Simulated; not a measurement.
# Lu: energy and pressure over a range of volumes, part 2 of 2

How stiff is Lu, and at what volume does the pressure vanish? The cell is scaled evenly, atoms carried along, and solved with LAPW, PAW and all-electron datasets made for the crystal.

DFT PBE; a database cell (COD). «Crystal datasets» are all-electron PAW datasets made for this crystal. The steps go on from the part before.

**10. Volume × 1.06, PAW**

Contents of input.yaml:

```yaml
crystal:
  lattice:
    - [3.578737913, 0.0, 0.0]
    - [-1.7893689565, 3.0992779462, 0.0]
    - [0.0, 0.0, 5.6757767373]
  atoms:
    - { symbol: Lu, position: [0.3333333333, 0.6666666667, 0.25] }
    - { symbol: Lu, position: [0.6666666667, 0.3333333333, 0.75] }
kpoints:
  mp_grid: { grid: [13, 13, 8] }
scf:
  occupations: { method: fermi_dirac, width: 0.03 }
hamiltonian:
  xc: pbe
  pseudopotentials: { kind: paw }
output:
  forces: true
  stress: true
  eigenvalues: true
  efg: { contact_densities: true }
```

The log of the run (excerpt; [...] marks lines left out):

```text
band count auto-derived: 31 (N_el = 50.0; filled up to band 25; 30 by the electrons, moments and atoms)
Lu: output.efg is read without spin–orbit coupling, which moves field gradients at and beside such atoms by some per cent and up to a factor of two; PAW files take it under magnetization.noncollinear and magnetization.spin_orbit
[...]
Pseudopotentials: kind: paw
Pseudopotential: Lu, paw, valence charge 25, recommended cutoff 420 eV (normal)
Functional definition: PBE
[...]
Crystal: 2 atoms, lattice volume = 62.953 Å³
Basis set: ecut = 420 eV, 1225 PW (Γ), exchange–correlation on 48×48×80 points (8 copies of the dense FFT grid, shifted against one another)
Bands: 31, of which v1, the nominal top of the filled ones, is band 25 counted from 1 (24 counted from 0)
Symmetry: 24 space group operations
Space group: P63/mmc (ITA 194), of the structure as read, at distance tolerance 4.0e-5 Å
[...]
SCF converged after 8 iterations
Free energy (F): -29464.802271 eV
[...]
E sigma→0 (E₀):  -29464.796672 eV
Entropy (-TS):   -0.011197 eV (-5.598 meV/atom)
Fermi energy:    12.557717 eV
[...]
--- Forces (eV/Å), atoms counted from 1 ---
  atom   1  Lu     0.00000000     0.00000000     0.00000000
  atom   2  Lu     0.00000000    -0.00000000     0.00000000
[...]
--- Stress (GPa, compression-positive) ---
       -2.897547       0.000000       0.000000
       -0.000000      -2.897547       0.000000
        0.000000       0.000000      -3.765133
  P = ⅓ Tr σ = -3.1867 GPa (-31.867 kbar)
--- PAW observables at the nuclei: V_zz in 10²¹ V/m², potentials from the cell's mean, atoms counted from 1 ---
  atom   1  Lu V_zz =    +3.703188   η = 0.0000   by run symmetry: allowed
            electrostatic potential = -13867.768829 V   contact ρ = 6964962.764914 e/Å³
  atom   2  Lu V_zz =    +3.703188   η = 0.0000   by run symmetry: allowed
            electrostatic potential = -13867.768829 V   contact ρ = 6964962.764914 e/Å³
--- Band table (eV; the first three rows and the last of 105) ---
[...]
```

Run time: 15 s. Hardware: 1 thread, shared host.

This run gives: pressure -3.19 GPa; no gap; Vzz Lu1 3.70 (η = 0.00) (10²¹ V/m²).

**11. Volume × 1.06, crystal datasets**

Edit input.yaml of step 10 so:

```diff
@@ -14,3 +14,3 @@
   xc: pbe
-  pseudopotentials: { kind: paw }
+  pseudopotentials: { kind: all_electron, datasets: crystal }
 output:
```

The log of the run (excerpt; [...] marks lines left out):

```text
[...]
band count auto-derived: 35 (N_el = 50.0; filled up to band 25; 30 by the electrons, moments and atoms)
Lu: output.efg is read without spin–orbit coupling, which moves field gradients at and beside such atoms by some per cent and up to a factor of two; PAW files take it under magnetization.noncollinear and magnetization.spin_orbit
[...]
[... 3 set-up lines as earlier in the session ...]
[...]
Crystal: 2 atoms, lattice volume = 62.953 Å³
Basis set: ecut = 340 eV, 929 PW (Γ), exchange–correlation on 48×48×72 points (8 copies of the dense FFT grid, shifted against one another)
Bands: 35, of which v1, the nominal top of the filled ones, is band 25 counted from 1 (24 counted from 0)
[... 1 set-up line as earlier in the session ...]
[...]
Fermi energy:    13.737566 eV
[...]
  The terms above E_closure are by the made datasets' own strengths, without shells solved beside the bands.
--- Forces (eV/Å), atoms counted from 1 ---
  atom   1  Lu     0.00000000     0.00000000     0.00000000
  atom   2  Lu     0.00000000    -0.00000000     0.00000000
[...]
--- Stress (GPa, compression-positive) ---
       -2.893345       0.000000       0.000000
        0.000000      -2.893345       0.000000
        0.000000       0.000000      -3.761405
  P = ⅓ Tr σ = -3.1827 GPa (-31.827 kbar)
--- PAW observables at the nuclei: V_zz in 10²¹ V/m², potentials from the cell's mean, atoms counted from 1 ---
  atom   1  Lu V_zz =    +3.820113   η = 0.0000   by run symmetry: allowed
            electrostatic potential = -13867.750297 V   contact ρ = 6961938.497023 e/Å³
  atom   2  Lu V_zz =    +3.820113   η = 0.0000   by run symmetry: allowed
            electrostatic potential = -13867.750297 V   contact ρ = 6961938.497023 e/Å³
--- Band table (eV; the first three rows and the last of 105) ---
[...]
```

Run time: 35 s. Hardware: 1 thread, shared host.

This run gives: pressure -3.18 GPa; no gap; Vzz Lu1 3.82 (η = 0.00) (10²¹ V/m²).

**12. All volumes together**

The rows at scale 1 come from earlier runs of the unscaled cell with the same settings.

```
          method  volume (Å³/atom)  F above the lowest (meV/atom)  pressure (GPa)  Vzz Lu1 (10²¹ V/m²)
            LAPW            27.928                            7.2            2.03                    –
            LAPW            29.101                            0.0            0.00                    –
            LAPW            29.695                            1.7           -0.90                    –
            LAPW            30.289                            6.6           -1.73                    –
            LAPW            31.476                           24.9           -3.18                    –
             PAW            27.928                            7.2            2.02                 5.89
             PAW            29.101                            0.0            0.00                 4.97
             PAW            29.695                            1.7           -0.90                 4.56
             PAW            30.289                            6.6           -1.73                 4.22
             PAW            31.476                           25.0           -3.19                 3.70
crystal datasets            27.928                              –            2.03                 6.06
crystal datasets            29.695                              –           -0.90                 4.69
crystal datasets            31.476                              –           -3.18                 3.82
```

**13. Outcome**

The summary covers parts 1 to 2.

```
                      quantity           value
     equilibrium volume (LAPW)  29.102 Å³/atom
           bulk modulus (LAPW)          46 GPa
its pressure derivative (LAPW)             3.2
      equilibrium volume (PAW)  29.100 Å³/atom
            bulk modulus (PAW)          46 GPa
 its pressure derivative (PAW)             3.2
```

**Reading.** A third-order Birch-Murnaghan fit to the LAPW pressures puts zero pressure at 29.10 Å³/atom, -2.0 % from the given cell, with a bulk modulus of 46 GPa. Shape and positions are held, so a fully relaxed modulus can be lower. Against the measured bulk modulus of Lu, 47.6 GPa (300 K; a printed reference work, monograph), the calculated 46 GPa is off by -3.2 %. The calculation is for a static lattice at 0 K; heat and zero-point motion mostly soften a crystal. PAW's volume lies less than 0.01 % and its modulus less than 0.1 % from LAPW's. No thermal or zero-point expansion is included. Spin-orbit coupling is left out, though the cell holds Lu; in elements this heavy it can shift bands and gaps by tenths of an eV.
